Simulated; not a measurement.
# As on a Ga site in GaAs

What does an As on a Ga site cost in GaAs, and how do its neighbours move? It is set in a cell of 32 host atoms, in the charges +1, 0.

Program: an electronic-structure code. Level of theory: DFT r2SCAN, scalar-relativistic, plane waves, PAW. These are calculated values, not measurements.

## Step 1: Starting point

Symmetry: F-43m, No. 216, cubic system. The conventional cell has a = 5.750 Å, b = 5.750 Å, c = 5.750 Å, α = 90.00°, β = 90.00°, γ = 90.00°. Around Ga (site symmetry -43m) lie 4 As at 2.49 Å. As (site symmetry -43m) has 4 Ga at 2.49 Å as nearest neighbours.

Structure file:

```cif
data_structure
_symmetry_space_group_name_H-M 'P 1'
_symmetry_Int_Tables_number 1
_cell_length_a 4.0660
_cell_length_b 4.0660
_cell_length_c 4.0660
_cell_angle_alpha 60.000
_cell_angle_beta 60.000
_cell_angle_gamma 60.000
_cell_volume 47.53
loop_
_atom_site_label
_atom_site_type_symbol
_atom_site_fract_x
_atom_site_fract_y
_atom_site_fract_z
_atom_site_occupancy
Ga1 Ga 0.00000 0.00000 0.00000 1
As1 As 0.75000 0.75000 0.75000 1
```

The structure comes from the Materials Project (structure only).

(A quick probe on a coarse mesh, which set the mesh and smearing, is not shown.)

## Step 3: Full relaxation

The input, input.yaml:

```yaml
crystal:
  lattice:
    - [0.0, 2.87509105, 2.87509105]
    - [2.87509105, 0.0, 2.87509105]
    - [2.87509105, 2.87509105, 0.0]
  atoms:
    - { symbol: Ga, position: [0.0, 0.0, 0.0] }
    - { symbol: As, position: [0.75, 0.75, 0.75] }
basis:
  ecutwfc: 500
kpoints:
  mp_grid: { grid: [8, 8, 8] }
hamiltonian:
  xc: r2scan
scf:
  occupations: { method: gaussian, width: 0.02 }
output:
  forces: true
  stress: true
  eigenvalues: true
  write_density: true
  write_potential: true
  elf: true
  volumetric_format: npy
relax:
  adjacent_minimum: "off"
  f_tol: 0.005
  max_steps: 80
  cell: { stress_tol: 0.05 }
```

On the command line:

```console
> dft run input.yaml --threads 8 --pin off --max-ram 20480MiB --backend cpu --events-out ev --progress --plain --runs-dir out
```

The session goes on with these runs: band edges over the zone of the host; screening of the host, by linear response; reference: the perfect crystal in the supercell; charge state 0; relaxing the defect, charge +1.

Q: Predict the outcome of this session. Wanted: relaxed cell; volume; formation energy; host gap; formation energy, neutral; nearest atoms after relaxation, one image of each, neutral.

As calculated:

| quantity | value |
| --- | --- |
| relaxed cell (conventional) | a = 5.666 Å, b = 5.666 Å, c = 5.666 Å, α = 90.00°, β = 90.00°, γ = 90.00° |
| space group (0.01 Å) | F-43m (No. 216) |
| volume | 22.74 Å³/atom |
| formation energy (elements from runs with the same settings, not shown) | -0.45 eV/atom |
| host gap | 0.96 eV |
| formation energy, neutral | 2.54 eV |
| nearest atoms after relaxation, one image of each, neutral | 4 As at 2.60 Å |
| level (+1/0) above the valence top | 0.62 eV |

What this shows: The cell shrank by 4.3 % in volume on relaxing. A measured lattice constant a of GaAs is 5.65325 Å (298 K; a printed reference work, textbook); the calculated 5.666 Å misses it by +0.2 %. That is the cell relaxed with r2SCAN, without thermal expansion or zero-point motion. Forming the neutral defect takes 2.54 eV with the elements as reservoirs. Spin polarisation was off in the neutral run, so a moment could not show there. Among the charges computed the stable one is +1 at the valence top, changing to 0 at 0.62 eV, in a gap of 0.96 eV. The alignment term, up to 0.09 eV here, is marked as doubtful by the program in a cell of this size. Levels are placed in the host's Kohn-Sham gap, which is usually too small at this level and squeezes them. With 32 host sites the defect feels its images, so energies are good to tenths of an eV at best. Other minima may exist. The magnetic state reached may not be the lowest one.

**Sources of the measured values.**

From a printed reference work, textbook, for a bulk crystal of GaAs at 298 K: lattice constant a 5.65325 ± 0.00002 Å.

Timing: 7 of the runs behind this took 0.95 s to 8.6 min of wall time each (median 24 s), on 8 threads of Arm Neoverse V1. For example: r2SCAN cell relaxation (2 atoms), 4.8 s; r2SCAN single point (2 runs, 2 to 32 atoms), 0.95 to 24 s each; r2SCAN phonon run, 37 s; r2SCAN relaxation (2 runs, 32 atoms), 3.2 to 8.6 min each. The times give a sense of scale, and aren't a controlled comparison. The machines were shared with other jobs. The program was a development build.
